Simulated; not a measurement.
**SF2 (sulfur difluoride) at BCCD(T)/STO-3G**

What is the energy change on altering one bond length of SF2 (sulfur difluoride) at BCCD(T)/STO-3G? 

The calculation is run with an electronic-structure code.

39 further runs of the same task are left out: 4 that didn't finish, 35 set aside as unsound or not needed.

**Experimental background.**

Sulfur difluoride (SF$_2$), free molecule

Sulfur difluoride is a bent triatomic molecule with a singlet ground state, $\tilde{X}\,^1A_1$ [5]. The data below refer to the gas, except for one set of vibrational frequencies measured in a matrix.

Microwave spectroscopy gives an S–F bond length of $1.5921$ Å and an F–S–F angle of $98.20^\circ$, as compiled in a reference work [2]. A second compilation lists $158.8$ pm and $98^\circ$ [1]. The two lengths differ by about $0.4$ pm, while the angles agree to the nearest degree.

The electric dipole moment is tabulated as $3.50 \times 10^{-30}$ C m [3] and as $1.05$ D [4], which are the same value to the precision quoted.

For the vibrational fundamentals of the ground state, a compilation of gas-phase spectroscopy gives $840$ cm$^{-1}$ for the symmetric stretch $\nu_1$, $357$ cm$^{-1}$ for the bend $\nu_2$ and $809$ cm$^{-1}$ for the antisymmetric stretch $\nu_3$ [7]. Later high-resolution work on the gas places $\nu_3$ a few wavenumbers higher. Compiled values for the matrix-isolated molecule are $825.4$, $357.5$ and $799.2$ cm$^{-1}$ in the same order [6]. The matrix values of the two stretches are thus lower by about $15$ and $10$ cm$^{-1}$, whereas the bend is almost unchanged. Anharmonicity puts the observed stretching fundamentals below the corresponding harmonic frequencies, by roughly $10$ cm$^{-1}$.

Three $5p$ Rydberg states have been observed by mass-selective (3+1) resonance-enhanced multiphoton ionization of $^{32}$SF$_2$, made by a pulsed discharge through SF$_6$ and argon in a molecular beam [5]. Their 0–0 band origins, given as three-photon energies above the vibrationless level of the ground state, are $71837$ cm$^{-1}$ for $\tilde{K}(5p_1)$, $72134$ cm$^{-1}$ for $\tilde{L}(5p_2)$ and $72336$ cm$^{-1}$ for $\tilde{M}(5p_3)$ [5]. These are energies between vibrational levels, and neither vertical excitation energies nor maxima of one-photon absorption. The symmetric S–F stretch, read from the band intervals of each progression, is $915$ cm$^{-1}$ in $\tilde{K}$, $912$ cm$^{-1}$ in $\tilde{L}$ and $926$ cm$^{-1}$ in $\tilde{M}$ [5]. These three frequencies describe the excited states and are to be compared with calculations on those states, not on the ground state.

Sources

[1] a printed reference work, on bonding and geometry of period 3 fluorides
[2] a printed reference work, on gas-phase molecular structures of inorganic molecules
[3] a printed reference work, on dipole and quadrupole moments of gas molecules
[4] a printed reference work, on electric dipole moments of small molecules
[5] "Observation of the 5p Rydberg states of sulfur difluoride radical by resonance-enhanced multiphoton ionization spectroscopy" (2008, arXiv:0808.1200)
[6] a printed reference work, on vibrational frequencies of triatomic metal halide molecules
[7] a printed reference work, on vibrational frequencies of triatomic metal halides

The runs below aren't set against these values.

## (1) The molecule

SF2 has 3 atoms, charge 0, and is taken as a singlet. As SMILES, `FSF`. The coordinates come from a PBE0-D4/def2-TZVP relaxation.

Bond lengths: F1–S2 1.590 Å, S2–F3 1.590 Å. Angles: F1–S2–F3 98.6°.

## (2) The energy at BCCD(T)/STO-3G

input.yaml

```yaml
crystal:
  periodic: [false, false, false]
  atoms:
    - symbol: F
      position_ang: [0.440140, 1.116450, 0.365400]
    - symbol: S
      position_ang: [-0.601990, 0.126530, -0.315250]
    - symbol: F
      position_ang: [0.161840, -1.242970, -0.050150]
basis:
  gaussian:
    orbitals: STO-3G
correlation:
  method: bccd_t
  frozen_orbitals: {F: 1, S: 5}
accuracy: high
scf:
  omitted_lower_state_checks: [cluster_reference, increment]
```

On the command line:

```bash
$ dft run input.yaml --threads 1 --pin off --max-ram 3480MiB --events-out events.jsonl --progress --plain --runs-dir runs
```

The program printed, shortened:

```text
Warning: RAYON_NUM_THREADS=1 ignored (pool sized by the plan → 1); use --threads N
Functional definition: HF
  name "HF"
[...]
337 factors; integrals over basis functions are off by at most 2.8e-8 eV
[...]
mean field -16032.10171475 eV, -589.1688710683 hartree, gradient 4.7e-8 eV, S^2 0.000000; 0 other end points of the search recorded, 0 dependent functions left out
7 core orbitals not correlated: weight in the atoms' cores, before any rotation towards them, 1.000 or more for the frozen orbitals, at most 0.000 for the correlated occupied ones
reference -16032.10171475 eV, -589.1688710683 hartree; 10, 10 occupied and 2, 2 virtual orbitals, 337 factors
second order -1.49314353 eV of doubles, -0.00000000 eV of singles
cycle   1  -1.85055874 eV  change   -3.6e-1 eV  update   6.0e-2
[...]
cycle  21  -2.05230090 eV  change   9.0e-10 eV  update   1.4e-9
perturbative correction -0.05302805 eV, -0.0019487448 hartree
Total energy: -16034.20704370 eV, -589.2462404802 hartree
Checks for a lower state left out: cluster_reference, increment
```

It took 0.22 s on 1 thread of Arm Neoverse V2, shared host.

## (3) The distorted shape, same level

run.yaml

```yaml
crystal:
  periodic: [false, false, false]
  atoms:
    - {symbol: F, position_ang: [0.249206, 1.458782, 0.299133]}
    - {symbol: S, position_ang: [-0.792924, 0.468862, -0.381517]}
    - {symbol: F, position_ang: [0.161840, -1.242970, -0.050150]}
basis:
  gaussian:
    orbitals: STO-3G
correlation:
  method: bccd_t
  frozen_orbitals: {F: 1, S: 5}
accuracy: high
scf:
  omitted_lower_state_checks: [cluster_reference, increment]
```

On the command line:

```bash
$ dft run run.yaml --threads 1 --pin off --max-ram 3480MiB --events-out events.jsonl --progress --plain --runs-dir runs
```

The program printed, shortened:

```text
Warning: RAYON_NUM_THREADS=1 ignored (pool sized by the plan → 1); use --threads N
[... 2 set-up lines as earlier in the session ...]
[...]
327 factors; integrals over basis functions are off by at most 2.8e-8 eV
[...]
mean field -16030.40076123 eV, -589.1063621792 hartree, gradient 1.5e-8 eV, S^2 0.000000; 0 other end points of the search recorded, 0 dependent functions left out; unrestricted orbitals would lower it
7 core orbitals not correlated: weight in the atoms' cores, before any rotation towards them, 1.000 or more for the frozen orbitals, at most 0.000 for the correlated occupied ones
reference -16030.40076123 eV, -589.1063621792 hartree; 10, 10 occupied and 2, 2 virtual orbitals, 327 factors
second order -2.23628257 eV of doubles, -0.00000000 eV of singles
cycle   1  -2.86195664 eV  change   -6.8e-1 eV  update   1.0e-1
[...]
cycle  32  -3.34816145 eV  change  -7.8e-10 eV  update  6.4e-10
perturbative correction -0.08134228 eV, -0.0029892736 hartree
WARN: these amplitudes may be one of several solutions (largest doubles amplitude 0.30, level shift 0.44 eV)
Total energy: -16033.83026496 eV, -589.2323941168 hartree
Checks for a lower state left out: cluster_reference, increment
```

It took 0.22 s on 1 thread of Arm Neoverse V2, shared host.

## (4) Results

At BCCD(T)/STO-3G, 7 core orbitals frozen:

```
                                                         quantity          value
                                        first shape: total energy  -589.24624 Eh
         first shape: correlation energy (7 core orbitals frozen)      -77.4 mEh
                                      first shape: (T) correction      -1.95 mEh
                                    distorted shape: total energy  -589.23239 Eh
     distorted shape: correlation energy (7 core orbitals frozen)     -126.0 mEh
                                  distorted shape: (T) correction      -2.99 mEh
energy change with the S2–F3 bond stretched from 1.590 to 1.988 Å       0.377 eV
```

With the S2–F3 bond stretched from 1.590 to 1.988 Å the energy rises by 0.38 eV (36.4 kJ/mol). The first shape isn't relaxed at this level, so the change isn't measured from a minimum. The minimal basis adds a large error of its own. The triples (first shape) make up 2.5 % of the correlation energy. The restricted solution (distorted shape) is unstable to spin breaking: an unrestricted one lies lower. The triples (distorted shape) make up 2.4 % of the correlation energy.
